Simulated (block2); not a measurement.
# SiH3Br (SMILES [SiH3]Br): DMRG/ANO-RCC-MB, part 2 of 2

block2 0.5.4. The steps go on from the part before.

## 3. The distorted shape: the energy at DMRG/ANO-RCC-MB

job.py reads:

```python
import numpy as np
from pyscf import cc, dft, gto, mcscf, mp, scf
from pyblock2._pyscf.ao2mo import integrals as itg
from pyblock2.driver.core import DMRGDriver, SymmetryTypes

mol = gto.M(atom="""
Si
Br 1 2.219274
H 1 1.480573 2 108.39399
H 1 1.9247 3 110.52687 2 118.65793
H 1 1.480568 3 110.52673 4 122.68393
""", basis="ano-rcc-mb", verbose=4, max_memory=2000)
print("basis functions               : %d" % (mol.nao))
mf = scf.RHF(mol)
mf.conv_tol = 1e-10
mf.max_cycle = 200
mf.kernel()
if not mf.converged:
    mf = mf.newton().run(mf.mo_coeff, mf.mo_occ)
print("SCF energy                    : %.10f" % (mf.e_tot))
# MP2, CCSD and CCSD(T) with the same frozen core
ref = mf
pt = mp.MP2(ref, frozen=14).run()
mycc = cc.CCSD(ref, frozen=14)
mycc.max_cycle = 150
mycc.kernel()
print("MP2 total energy              : %.10f" % (pt.e_tot))
if mycc.converged:
    print("E(CCSD)                       : %.10f" % (mycc.e_tot))
    print("E(CCSD(T))                    : %.10f" % (mycc.e_tot + mycc.ccsd_t()))
    print(f"T1 diagnostic                 : {mycc.get_t1_diagnostic():.4f}")
# a few density functionals on the same geometry and basis
ks = dft.RKS(mol, xc="camb3lyp").set(conv_tol=1e-9, verbose=3).run()
if ks.converged:
    print("E(CAM-B3LYP)                  : %.8f" % (ks.e_tot))
ks = dft.RKS(mol, xc="blyp").set(conv_tol=1e-9, verbose=3).run()
if ks.converged:
    print("E(BLYP)                       : %.8f" % (ks.e_tot))
ks = dft.RKS(mol, xc="r2scan").set(conv_tol=1e-9, verbose=3).run()
if ks.converged:
    print(f"E(r2SCAN)                     : {ks.e_tot:.8f}")
ks = dft.RKS(mol, xc="tpss").set(conv_tol=1e-9, verbose=3).run()
if ks.converged:
    print(f"E(TPSS)                       : {ks.e_tot:.8f}")
# CCSD natural orbitals
occ_no, mo = mcscf.addons.make_natural_orbitals(cc.CCSD(mf, frozen=14).run())
mf.mo_coeff = mo
ncas, n_elec, spin, ecore, h1e, g2e, orb_sym = itg.get_rhf_integrals(mf, ncore=14, ncas=16, pg_symm=False, g2e_symm=1)
dmrg = DMRGDriver(scratch="./tmp", symm_type=SymmetryTypes.SU2, stack_mem=1500 << 20, n_threads=1)
# orbital ordering
idx = dmrg.orbital_reordering(h1e, g2e, method="fiedler")
print("orbital order:", idx.tolist())
h1e = h1e[np.ix_(idx, idx)]
g2e = g2e[np.ix_(idx, idx, idx, idx)]
orb_sym = np.array(orb_sym)[idx]
dmrg.initialize_system(n_sites=ncas, n_elec=n_elec, spin=spin, orb_sym=orb_sym)
mpo = dmrg.get_qc_mpo(h1e=h1e, g2e=g2e, ecore=ecore, iprint=0)
psi = dmrg.get_random_mps(tag="GS", bond_dim=50, nroots=1)
bond_dims = [50] * 2 + [75] * 2 + [100] * 2
noises = [0.0001] * 2 + [0.0001] * 2 + [1e-05] * 2 + [0]
thrds = [1e-08] * 6
e = dmrg.dmrg(mpo, psi, n_sweeps=12, tol=1e-06, bond_dims=bond_dims, noises=noises, thrds=thrds, iprint=1)
ms, dws, es = dmrg.get_dmrg_results()
print("max discarded weight          : %.3e" % (dws[-1]))
print("total energy                  : %.10f" % (e))
dm1 = dmrg.get_1pdm(psi)
print("natural occupations           :", np.round(np.linalg.eigvalsh(dm1)[::-1], 5).tolist())
c_act = mf.mo_coeff[:, 14:30][:, idx]
dm_ao = c_act @ dm1 @ c_act.T + 2 * mf.mo_coeff[:, :14] @ mf.mo_coeff[:, :14].T
print("dipole / D                    :", np.round(scf.hf.dip_moment(mol, dm_ao, verbose=0), 4).tolist())
print(f"largest bipartite entropy     : {max(dmrg.get_bipartite_entanglement(psi)):.4f}")
```

Command:

```
$ python job.py
```

The log of the run:

```text
[INPUT] verbose = 4
[INPUT] num. atoms = 5
[INPUT] num. electrons = 52
[INPUT] charge = 0
[INPUT] spin (= nelec alpha-beta = 2S) = 0
[INPUT] symmetry False subgroup None
[INPUT] Mole.unit = angstrom
[INPUT] Symbol           X                Y                Z      unit          X                Y                Z       unit  Magmom
[INPUT]  1 Si     0.000000000000   0.000000000000   0.000000000000 AA    0.000000000000   0.000000000000   0.000000000000 Bohr   0.0
[INPUT]  2 Br     2.219274000000   0.000000000000   0.000000000000 AA    4.193820055368   0.000000000000   0.000000000000 Bohr   0.0
[INPUT]  3 H     -0.467194075100   0.000000000000   1.404929216907 AA   -0.882868848959   0.000000000000   2.654931444355 Bohr   0.0
[INPUT]  4 H     -0.607314044081  -1.581688178737  -0.913182482917 AA   -1.147657214915  -2.988957472275  -1.725664794463 Bohr   0.0
[INPUT]  5 H     -0.467179847765   1.216706164550  -0.702460462669 AA   -0.882841963192   2.299241425069  -1.327457887779 Bohr   0.0

nuclear repulsion = 149.011624308424
number of shells = 8
number of NR pGTOs = 203
number of NR cGTOs = 30
basis = ano-rcc-mb
ecp = {}
CPU time:         0.54
basis functions               : 30

******** <class 'pyscf.scf.hf.RHF'> ********
method = RHF
initial guess = minao
damping factor = 0
level_shift factor = 0
DIIS = <class 'pyscf.scf.diis.CDIIS'>
diis_start_cycle = 1
diis_space = 8
diis_damp = 0
SCF conv_tol = 1e-10
SCF conv_tol_grad = None
SCF max_cycles = 200
direct_scf = True
direct_scf_tol = 1e-13
chkfile to save SCF result = tmpbpjus51e
max_memory 2000 MB (current use 121 MB)
Set gradient conv threshold to 1e-05
Initial guess from minao.
init E= -2840.73340131737
  HOMO = -0.29916695812727  LUMO = 0.101872935642093  gap/eV = 10.91285
cycle= 1 E= -2840.8233875143  delta_E= -0.09  |g|= 0.161  |ddm|= 2.39
  HOMO = -0.390316521641991  LUMO = 0.109341474120559  gap/eV = 13.59639
cycle= 2 E= -2840.84366457061  delta_E= -0.0203  |g|= 0.0297  |ddm|= 0.494
  HOMO = -0.407352028808373  LUMO = 0.123098667672944  gap/eV = 14.43430
cycle= 3 E= -2840.84439026668  delta_E= -0.000726  |g|= 0.00927  |ddm|= 0.0844
  HOMO = -0.409810002561484  LUMO = 0.123068211722686  gap/eV = 14.50035
cycle= 4 E= -2840.84448409376  delta_E= -9.38e-05  |g|= 0.00087  |ddm|= 0.0421
  HOMO = -0.409792981081953  LUMO = 0.123075216530525  gap/eV = 14.50008
cycle= 5 E= -2840.84448495368  delta_E= -8.6e-07  |g|= 0.000141  |ddm|= 0.00389
  HOMO = -0.409828199140099  LUMO = 0.123091554376016  gap/eV = 14.50149
cycle= 6 E= -2840.84448497421  delta_E= -2.05e-08  |g|= 8.64e-06  |ddm|= 0.000601
  HOMO = -0.409831666429305  LUMO = 0.12308736308392  gap/eV = 14.50147
cycle= 7 E= -2840.84448497427  delta_E= -6.64e-11  |g|= 1.36e-06  |ddm|= 2.96e-05
  HOMO = -0.40983141848986  LUMO = 0.12308780913021  gap/eV = 14.50147
Extra cycle  E= -2840.84448497427  delta_E= -9.09e-13  |g|= 5.47e-07  |ddm|= 4.61e-06
converged SCF energy = -2840.84448497427
SCF energy                    : -2840.8444849743

******** <class 'pyscf.mp.mp2.RMP2'> ********
nocc = 12, nmo = 16
frozen orbitals 14
max_memory 2000 MB (current use 129 MB)
E(RMP2) = -2840.89134496883  E_corr = -0.0468599945551281
E(SCS-RMP2) = -2840.89902382732  E_corr = -0.0545388530523487
E_corr(same-spin) = -0.00195362355439043
E_corr(oppo-spin) = -0.0449063710007377

******** <class 'pyscf.cc.ccsd.CCSD'> ********
CC2 = 0
CCSD nocc = 12, nmo = 16
frozen orbitals 14
max_cycle = 150
direct = 0
conv_tol = 1e-07
conv_tol_normt = 1e-05
diis_space = 6
diis_start_cycle = 0
diis_start_energy_diff = 1e+09
max_memory 2000 MB (current use 130 MB)
Init t2, MP2 energy = -2840.8913449682  E_corr(MP2) -0.0468599939283753
Init E_corr(CCSD) = -0.0468599939286226
cycle = 1  E_corr(CCSD) = -0.0623285904803872  dE = -0.0154685966  norm(t1,t2) = 0.0523375
cycle = 2  E_corr(CCSD) = -0.0683278371568081  dE = -0.00599924668  norm(t1,t2) = 0.021451
cycle = 3  E_corr(CCSD) = -0.0722423207796416  dE = -0.00391448362  norm(t1,t2) = 0.00890219
cycle = 4  E_corr(CCSD) = -0.0723025030328273  dE = -6.01822532e-05  norm(t1,t2) = 0.000993217
cycle = 5  E_corr(CCSD) = -0.0722865666906845  dE = 1.59363421e-05  norm(t1,t2) = 0.000465486
cycle = 6  E_corr(CCSD) = -0.0722990227293453  dE = -1.24560387e-05  norm(t1,t2) = 0.000118311
cycle = 7  E_corr(CCSD) = -0.0722982822462322  dE = 7.40483113e-07  norm(t1,t2) = 2.45068e-05
cycle = 8  E_corr(CCSD) = -0.0722982964881784  dE = -1.42419462e-08  norm(t1,t2) = 6.23918e-06
CCSD converged
E(CCSD) = -2840.916783270761  E_corr = -0.07229829648817843
MP2 total energy              : -2840.8913449688
E(CCSD)                       : -2840.9167832708
CCSD(T) correction = -0.000890334630593314
E(CCSD(T))                    : -2840.9176736054
T1 diagnostic                 : 0.0041
radial grids:
    Treutler-Ahlrichs [JCP 102, 346 (1995); DOI:10.1063/1.469408] (M4) radial grids

becke partition: Becke, JCP 88, 2547 (1988); DOI:10.1063/1.454033
pruning grids: <function nwchem_prune at 0xe8b26fee82c0>
grids dens level: 3
symmetrized grids: False
atomic radii adjust function: <function treutler_atomic_radii_adjust at 0xe8b26fee87c0>
tot grids = 69032
converged SCF energy = -2843.46081942385
E(CAM-B3LYP)                  : -2843.46081942
radial grids:
    Treutler-Ahlrichs [JCP 102, 346 (1995); DOI:10.1063/1.469408] (M4) radial grids

becke partition: Becke, JCP 88, 2547 (1988); DOI:10.1063/1.454033
pruning grids: <function nwchem_prune at 0xe8b26fee82c0>
grids dens level: 3
symmetrized grids: False
atomic radii adjust function: <function treutler_atomic_radii_adjust at 0xe8b26fee87c0>
tot grids = 69032
converged SCF energy = -2843.38499775976
E(BLYP)                       : -2843.38499776
radial grids:
    Treutler-Ahlrichs [JCP 102, 346 (1995); DOI:10.1063/1.469408] (M4) radial grids

becke partition: Becke, JCP 88, 2547 (1988); DOI:10.1063/1.454033
pruning grids: <function nwchem_prune at 0xe8b26fee82c0>
grids dens level: 3
symmetrized grids: False
atomic radii adjust function: <function treutler_atomic_radii_adjust at 0xe8b26fee87c0>
tot grids = 69032
converged SCF energy = -2843.26205727148
E(r2SCAN)                     : -2843.26205727
radial grids:
    Treutler-Ahlrichs [JCP 102, 346 (1995); DOI:10.1063/1.469408] (M4) radial grids

becke partition: Becke, JCP 88, 2547 (1988); DOI:10.1063/1.454033
pruning grids: <function nwchem_prune at 0xe8b26fee82c0>
grids dens level: 3
symmetrized grids: False
atomic radii adjust function: <function treutler_atomic_radii_adjust at 0xe8b26fee87c0>
tot grids = 69032
converged SCF energy = -2843.25417009904
E(TPSS)                       : -2843.25417010

******** <class 'pyscf.cc.ccsd.CCSD'> ********
CC2 = 0
CCSD nocc = 12, nmo = 16
frozen orbitals 14
max_cycle = 50
direct = 0
conv_tol = 1e-07
conv_tol_normt = 1e-05
diis_space = 6
diis_start_cycle = 0
diis_start_energy_diff = 1e+09
max_memory 2000 MB (current use 146 MB)
Init t2, MP2 energy = -2840.8913449682  E_corr(MP2) -0.0468599939283753
Init E_corr(CCSD) = -0.0468599939286226
cycle = 1  E_corr(CCSD) = -0.0623285904803872  dE = -0.0154685966  norm(t1,t2) = 0.0523375
cycle = 2  E_corr(CCSD) = -0.0683278371568081  dE = -0.00599924668  norm(t1,t2) = 0.021451
cycle = 3  E_corr(CCSD) = -0.0722423207796416  dE = -0.00391448362  norm(t1,t2) = 0.00890219
cycle = 4  E_corr(CCSD) = -0.0723025030328273  dE = -6.01822532e-05  norm(t1,t2) = 0.000993217
cycle = 5  E_corr(CCSD) = -0.0722865666906845  dE = 1.59363421e-05  norm(t1,t2) = 0.000465486
cycle = 6  E_corr(CCSD) = -0.0722990227293453  dE = -1.24560387e-05  norm(t1,t2) = 0.000118311
cycle = 7  E_corr(CCSD) = -0.0722982822462322  dE = 7.40483113e-07  norm(t1,t2) = 2.45068e-05
cycle = 8  E_corr(CCSD) = -0.0722982964881784  dE = -1.42419462e-08  norm(t1,t2) = 6.23918e-06
CCSD converged
E(CCSD) = -2840.916783270761  E_corr = -0.07229829648817843
cycle = 1  norm(lambda1,lambda2) = 0.00692053
cycle = 2  norm(lambda1,lambda2) = 0.00235598
cycle = 3  norm(lambda1,lambda2) = 0.00096959
cycle = 4  norm(lambda1,lambda2) = 0.000132382
cycle = 5  norm(lambda1,lambda2) = 5.56916e-05
cycle = 6  norm(lambda1,lambda2) = 1.77094e-05
cycle = 7  norm(lambda1,lambda2) = 4.67628e-06
orbital order: [11, 12, 14, 10, 13, 8, 15, 9, 5, 7, 6, 2, 4, 3, 1, 0]

Sweep =    0 | Direction =  forward | Bond dimension =   50 | Noise =  1.00e-04 | Dav threshold =  1.00e-08
Time elapsed =      1.959 | E =   -2840.9057519328 | DW = 2.86242e-07

Sweep =    1 | Direction = backward | Bond dimension =   50 | Noise =  1.00e-04 | Dav threshold =  1.00e-08
Time elapsed =      3.312 | E =   -2840.9177799101 | DE = -1.20e-02 | DW = 1.29765e-05

Sweep =    2 | Direction =  forward | Bond dimension =   75 | Noise =  1.00e-04 | Dav threshold =  1.00e-08
Time elapsed =      5.129 | E =   -2840.9180142508 | DE = -2.34e-04 | DW = 7.28498e-06

Sweep =    3 | Direction = backward | Bond dimension =   75 | Noise =  1.00e-04 | Dav threshold =  1.00e-08
Time elapsed =      7.275 | E =   -2840.9180462924 | DE = -3.20e-05 | DW = 9.27487e-06

Sweep =    4 | Direction =  forward | Bond dimension =  100 | Noise =  1.00e-05 | Dav threshold =  1.00e-08
Time elapsed =     10.092 | E =   -2840.9180579760 | DE = -1.17e-05 | DW = 2.75522e-06

Sweep =    5 | Direction = backward | Bond dimension =  100 | Noise =  1.00e-05 | Dav threshold =  1.00e-08
Time elapsed =     13.459 | E =   -2840.9180637847 | DE = -5.81e-06 | DW = 2.85892e-06

Sweep =    6 | Direction =  forward | Bond dimension =  100 | Noise =  0.00e+00 | Dav threshold =  1.00e-07
Time elapsed =     16.507 | E =   -2840.9180640004 | DE = -2.16e-07 | DW = 2.61814e-06

max discarded weight          : 2.618e-06
total energy                  : -2840.9180640004
natural occupations           : [2.0, 2.0, 2.0, 2.0, 2.0, 1.99923, 1.99788, 1.99708, 1.98369, 1.97198, 1.96798, 1.92042, 0.08134, 0.03111, 0.0257, 0.02359]
dipole / D                    : [-1.6024, -0.137, -0.0791]
largest bipartite entropy     : 0.1920
```

It took 50 s on 1 thread of Arm Neoverse V2, shared host; peak memory 0.35 GiB.

## 4. Outcome

What follows sums up all 2 parts.

Level: DMRG/ANO-RCC-MB, 14 core orbitals frozen.

```
                                                                quantity           value
                                    run 1, DMRG/ANO-RCC-MB: total energy  -2840.93618 Eh
                  run 1, DMRG/ANO-RCC-MB: T1 diagnostic of the CCSD step           0.004
                                           distorted shape: total energy  -2840.91806 Eh
distorted shape: dipole moment (of the density that the program reports)          1.61 D
                         distorted shape: T1 diagnostic of the CCSD step           0.004
      energy change with the Si1–H4 bond stretched from 1.481 to 1.925 Å        0.493 eV
```

**Reading.** With the Si1–H4 bond stretched from 1.481 to 1.925 Å the energy rises by 0.49 eV (47.6 kJ/mol). The first shape isn't relaxed at this level, so the change isn't measured from a minimum. The minimal basis adds a large error of its own. The basis (run 1, DMRG/ANO-RCC-MB) was made for a relativistic Hamiltonian, but the run is non-relativistic. The basis (distorted shape) was made for a relativistic Hamiltonian, but the run is non-relativistic.
